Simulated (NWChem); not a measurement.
# UHF/STO-3G run of CaF (SMILES [F][Ca])

Aim: the vertical ionisation energy of CaF at UHF/STO-3G, from 2 runs. 

Program for the calculation: NWChem 7.3.0.

1 further run of the same task is left out (it didn't finish). Runs told in other sessions of the task aren't counted.

**What is known from experiment.**

CaF is a diatomic radical with a ²Σ⁺ ground state. Millimetre and submillimetre absorption by the gas, made by reacting metal vapour with fluorine atoms, gives a compiled rotational constant B₀ of 10.2675 GHz for the main isotopologue [7]. This constant includes zero-point vibration; the equilibrium constant is larger by roughly 0.04 GHz. A compiled equilibrium bond length of 1.967 Å from ultraviolet spectroscopy [4] is too long, by roughly 0.015 Å, to agree with this rotational constant.

Compiled energies for separation into Ca and F are 125 kcal/mol [6] and 127 kcal/mol [5]. Zero-point energy places the dissociation energy at 0 K roughly 0.8 kcal/mol below the depth of the potential well. The compiled enthalpy of formation of the gas is −65.0 kcal/mol at 298.15 K and −64.76 kcal/mol at 0 K [1].

The compiled electronic g-values, expressed as differences from 2, are (20 ± 5) × 10⁻⁴ parallel to the axis and (0 ± 10) × 10⁻⁴ perpendicular to it [3]; they probably come from molecules isolated in a solid matrix, not from the free gas. Because the reference is 2, the parallel value agrees with that of the free electron.

In the lowest level of A ²Π₁/₂ (v′ = 0), the ¹⁹F hyperfine interval between F = 1 and F = 0 is 4.8 ± 1.1 MHz, obtained by fitting a model to laser-induced fluorescence measured over a range of intensities in a pulsed supersonic beam [2].

Sources

[1] a printed reference work, on thermochemical properties of cadmium and calcium compounds
[2] "Lifetime of the A(v'=0) state and Franck-Condon factor of the A-X(0-0) transition of CaF measured by the saturation of laser-induced fluorescence" (2008, arXiv:0809.1150)
[3] a printed reference work, on relativistic calculation of molecular electronic g-tensors
[4] a printed reference work, on gas-phase structures of small inorganic molecules
[5] a printed reference work, on bond energies and atomization of binary compounds
[6] a printed reference work, on flame atomization and dissociation of metal compounds
[7] a printed reference work, on millimeter-wave rotational spectroscopy of metal-containing small molecules

This is context; the session makes no direct comparison.

## (1) The molecule

CaF has 2 atoms, charge 0, and is taken as a doublet. SMILES: `[F][Ca]`. Geometry: relaxed at PBE0-D4/def2-TZVP.

Bond lengths: F1–Ca2 1.950 Å.

## (2) Energy and gradient at UHF/STO-3G

caf.nw reads:

```
echo
START caf
memory 2200 mb

GEOMETRY units angstroms noautosym nocenter noautoz
   F     0.000000    0.000000   -0.048360
   Ca    0.000000    0.000000    1.901310
END

BASIS spherical bse
   * library STO-3G
END

SCF
   doublet
   uhf
   thresh 1e-08
   maxiter 80
   print medium
END

TASK scf gradient
```

Launch:

```bash
$ nwchem caf.nw > caf.out
```

The program printed, cut to the lines that bear on the results:

```text
[...]
  functions       =    18
[...]
  wavefunction    = UHF
[...]
         Total SCF energy =   -767.924651661590
      One electron energy =  -1158.810140251061
      Two electron energy =    342.030090075904
 Nuclear repulsion energy =     48.855398513567
                       Sz =      0.5000
                 Sz(Sz+1) =      0.7500
                      S^2 =      0.7727
[...]
                         UHF ENERGY GRADIENTS
    atom               coordinates                        gradient
                 x          y          z           x          y          z
   1 F       0.000000   0.000000  -0.091387    0.000000  -0.000000   0.082033
   2 Ca      0.000000   0.000000   3.592955   -0.000000   0.000000  -0.082033
[...]
```

Run time: 1.8 s. Hardware: 1 thread of Intel Xeon Platinum 8259CL at 2.50GHz (Skylake/Cascade Lake), shared host; peak memory 0.1 GiB.

## (3) The singlet cation: the energy at HF/STO-3G

caf.nw reads:

```
echo
start caf
title "CaF hf"
memory total 2200 mb
charge 1

geometry units angstrom noautosym nocenter noautoz
 F     0.000000    0.000000   -0.048360
 Ca    0.000000    0.000000    1.901310
end

basis spherical bse
 F library STO-3G
 Ca library STO-3G
end

scf
 thresh 1e-08
 maxiter 80
end

task scf energy
```

Launch:

```bash
$ nwchem caf.nw > caf.out
```

The program printed, cut to the lines that bear on the results:

```text
[...]
  functions       =    18
[...]
  wavefunction    = RHF
[...]
         Total SCF energy =   -767.760280591678
      One-electron energy =  -1150.581022370611
      Two-electron energy =    333.965343265366
 Nuclear repulsion energy =     48.855398513567
        Time for solution =      0.6s
[...]
```

Run time: 1.2 s. Hardware: 1 thread of Intel Xeon Platinum 8259CL at 2.50GHz (Skylake/Cascade Lake), shared host; peak memory 0.1 GiB.

## (4) Summary of results

Level: UHF/STO-3G.

| quantity | value |
| --- | --- |
| doublet CaF: total energy | -767.92465 Eh |
| doublet CaF: dipole moment | 2.15 D |
| doublet CaF: HOMO energy (highest over α and β) | -4.54 eV |
| doublet CaF: LUMO energy (lowest over α and β) | 3.55 eV |
| doublet CaF: ⟨S²⟩ | 0.773 |
| doublet CaF: largest force on an atom | 4.218 eV/Å |
| singlet cation: total energy | -767.76028 Eh |
| singlet cation: HOMO energy | -13.33 eV |
| singlet cation: LUMO energy | -4.38 eV |
| singlet cation: HOMO–LUMO gap | 8.95 eV |
| vertical ionisation energy (to the singlet cation) | 4.473 eV |

In words: The vertical ionisation energy comes to 4.47 eV (103 kcal/mol). The largest force (doublet CaF) is 4.22 eV/Å: too large for a shape near rest; a basis without polarisation functions on a geometry from another level can give that. Only the singlet of the ionised species was computed; a triplet could lie lower. In a minimal basis such a difference can be off by several eV, whatever the method.
